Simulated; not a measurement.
# Carbon dioxide (CO2): taking an electron away

Aim: the vertical ionisation energy of carbon dioxide (CO2), as cation minus neutral at the neutral's geometry, on several levels, and how well −ε(HOMO) stands in for it.

The runs use an electronic-structure code, Gaussian basis; unrestricted cation, the program's frozen cores in correlated methods.

The runs, in order: UKS PBE-D4/def2-TZVPP; UKS r2SCAN-D4/def2-TZVPP; UKS PBE0-D4/def2-TZVPP; UKS B3LYP-D4/def2-TZVPP; UKS wB97X-V/def2-TZVPP; UKS wB97M-V/def2-TZVPP; UKS B2PLYP/def2-TZVPP; UHF-CCSD(T)/def2-TZVPP; UHF-CCSD(T)/def2-QZVPP; extrapolation to the limit; then −ε(HOMO) from the neutral's earlier runs with LDA (SPW92), PBE-D4, revPBE-D4, BLYP-D4, r2SCAN-D4, B97M-V, PBE0-D4, B3LYP-D4, r2SCANh-D4, r2SCAN0-D4, HSE06-D4, BHLYP-D4, CAM-B3LYP-D4, LC-ωPBE, ωB97X-V, ωB97M-V.

### Step 1. The relaxed structure

All runs share one geometry, relaxed beforehand with PBE0-D4 in a triple-zeta def2 set.

SMILES `O=C=O`, 3 atoms, charge 0, spin multiplicity 1.

Atoms are counted from 1 here; the program's logs count them from 0.

Bond lengths: O1–C2 1.157 Å, C2–O3 1.157 Å. Angles: O1–C2–O3 180.0°.

Coordinates:

```mol
CO2
  3D, bonds by distance, orders not assigned

  3  2  0  0  0  0  0  0  0  0999 V2000
    0.3716   -1.0919    0.0882 O   0  0
    0.0001    0.0000    0.0001 C   0  0
   -0.3717    1.0918   -0.0883 O   0  0
  1  2  8  0
  2  3  8  0
M  END
```

### Step 2. Cation, UKS PBE-D4/def2-TZVPP

The input, in.yaml:

```yaml
crystal:
  periodic: [false, false, false]
  atoms:
    - {symbol: O, position_ang: [0.371625, -1.091896, 0.088229]}
    - {symbol: C, position_ang: [0.000121, 0.000047, 0.000071]}
    - {symbol: O, position_ang: [-0.371746, 1.091849, -0.088290]}
basis:
  gaussian: {orbitals: def2-TZVPP}
total_charge: 1
magnetization: {spin_polarized: true, initial_magnetization: 1}
hamiltonian: {xc: pbe, dispersion: d4}
```

Command:

```bash
$ dft run in.yaml --threads 2 --pin off --events-out ev --progress --plain --max-ram 32768MiB --backend cpu
```

After this run come: Cation, UKS r2SCAN-D4/def2-TZVPP; Cation, UKS PBE0-D4/def2-TZVPP; Cation, UKS B3LYP-D4/def2-TZVPP; Cation, UKS wB97X-V/def2-TZVPP; Cation, UKS wB97M-V/def2-TZVPP; Cation, UKS B2PLYP (frozen core)/def2-TZVPP; Cation, UHF-CCSD(T)/def2-TZVPP; Cation, UHF-CCSD(T)/def2-QZVPP.

**Question.** What will the summary of the whole plan be? Wanted: ionisation energy, CCSD(T)/CBS; nearest functional by difference; nearest −ε(HOMO); −ε(HOMO) of PBE; T1 of the cation.

The runs gave:

```
                        quantity               value
  ionisation energy, CCSD(T)/CBS            13.94 eV
nearest functional by difference   B2PLYP (-0.05 eV)
                nearest −ε(HOMO)  LC-ωPBE (-0.45 eV)
                 −ε(HOMO) of PBE             9.03 eV
                T1 of the cation               0.038
```

What this shows: By cation minus neutral, the functionals miss by 0.28 eV at most. The PBE orbital energy is 4.9 eV too small: a semilocal HOMO is no ionisation energy. Among orbital estimates LC-ωPBE comes nearest. Hartree-Fock falls 1.52 eV short, as the neutral has more correlation energy than the cation. The cation's T1 (from the report) is 0.038, near the customary mark of 0.045 for open shells, so the coupled-cluster value is less safe.

**Sources of the measured values.**

High-resolution infrared absorption of the gas in a long-path cell gives band centres for ¹²C¹⁶O₂ of 1932.477 ± 0.004 cm⁻¹ (3ν₂) and 2076.890 ± 0.003 cm⁻¹ (ν₁+ν₂), two levels mixed by Fermi resonance [2]. The second lies a few hundredths of a cm⁻¹ above the position calculated in the same paper from earlier constants [2], more than its quoted error but immaterial for electronic structure. In ¹³C¹⁶O₂ the ν₁+ν₂ band is at 2037.093 ± 0.006 cm⁻¹ [2]. Hot bands of ¹²C¹⁶O₂, which are differences between excited levels, lie at 2093.356 ± 0.004 and 2129.769 ± 0.005 cm⁻¹ [2].

Rotational constants of the excited ¹²C¹⁶O₂ levels, for the c and d components of the l-doublets, are 0.390723 and 0.391677 cm⁻¹ (3ν₂) and 0.390377 and 0.391311 cm⁻¹ (ν₁+ν₂) [2]. The c component of ν₁+ν₂ in ¹³C¹⁶O₂ has 0.39004 cm⁻¹ [2], almost unchanged because carbon sits at the centre of mass. None of these is an equilibrium constant.

Coherent Raman spectra taken in a laminar methane/air diffusion flame show the ν₁/2ν₂ Fermi dyad at 1285 and 1388 cm⁻¹, with hot-band peaks at 1265 and 1409 cm⁻¹ [13]. Neither main peak is a pure symmetric stretch; the harmonic frequency falls between them.

Reference works give a C=O length of 1.162 Å from spectroscopy [9], an average dipole polarizability of 2.911 × 10⁻²⁴ cm³ [11] and a proton affinity of 540.5 kJ/mol [12]. For the gas they give a formation enthalpy of −94.1 kcal/mol at 298 K [4], a standard entropy of 213.6 J/(mol K) [14] and a room-temperature Cv of 6.86 cal/(mol K) [5].

Oxygen K-edge energies come from photoion yield, calibrated on X-ray emission of helium-like nitrogen, and carry ±0.04 eV. The main resonance is a barely resolved blend, fitted with O 1s→π* at 535.334 eV and a component tentatively assigned to 3sσ at 535.582 eV [3]. Rydberg peaks follow at 538.487 eV (3pπu) and 539.595 eV (3dπg) [8]. Between them, 538.720 eV is a blend of 3pσu and 3pπu, while 538.908 and 539.197 eV are both assigned to 4sσg with 3pσu [3], so these three test single transitions less sharply.

Complexation energies converted from infrared enthalpies in liquid argon are −19.8 ± 0.8 kJ/mol with trimethylamine, averaged over ¹²CO₂ and ¹³CO₂ [10], and −16.6 ± 0.8 kJ/mol with dimethyl ether, quoted from earlier work [10].

Two-photon photoelectron spectra from an X-ray laser put the double core-hole ionisation potentials at 1173.2 ± 1.6 eV (both holes in one O 1s shell) and 848.6 ± 1.6 eV (one each in O 1s and C 1s) [6]. Electron coincidence measurements place the former 3.75 ± 0.4 eV below its counterpart in CO [7].

The most doubtful value is the change of ¹³C shielding caused by helium at room temperature, 2.47 ± 0.21 ppm mL/mol after subtraction of an estimated bulk susceptibility term [1]. It stands well above the calculation in the same paper [1], by more than the errors given for the two.

Sources

[1] "Weak intermolecular interactions in gas-phase NMR" (2011, arXiv:1107.5261)
[2] "Absorption Bands of Carbon Dioxide From 5.3 to 4.6 Microns" (1963, doi:10.6028/jres.067A.020)
[3] "A new benchmark of soft X-ray transition energies of Ne, CO2, and SF6: paving a pathway towards ppm accuracy" (2022, doi:10.1140/epjd/s10053-022-00355-0)
[4] a printed reference work, on thermochemistry and bonding of p-block element oxides
[5] a printed reference work, on kinetic theory and specific heats of gases
[6] "Experimental Verification of the Chemical Sensitivity of Two-Site Double Core-Hole States Formed by an X-ray FEL" (2012, arXiv:1205.0423)
[7] "Specific chemical bond relaxation unravelled by analysis of shake-up satellites in the oxygen single site double core hole spectrum of CO$_2$" (2021, arXiv:2105.13918)
[8] "A new benchmark of soft X-ray transition energies of Ne, CO$_2$, and SF$_6$: paving a pathway towards ppm accuracy" (2022, arXiv:2203.03725)
[9] a printed reference work, on spectroscopic constants of small gas molecules
[10] "A Combined Experimental/Quantum-Chemical Study of Tetrel, Pnictogen, and Chalcogen Bonds of Linear Triatomic Molecules" (2021, doi:10.3390/molecules26226767)
[11] a printed reference work, on average electric dipole polarizabilities of molecules
[12] a printed reference work, on gas-phase proton affinities of small molecules
[13] "The ro-vibrational $\nu_2$ mode spectrum of methane investigated by ultrabroadband coherent Raman spectroscopy" (2023, arXiv:2307.12740)
[14] a printed reference work, on thermochemical and physical properties of inorganic compounds

A printed reference work, monograph reports, for the gas of CO2: ionisation energy 13.8 eV (vertical).
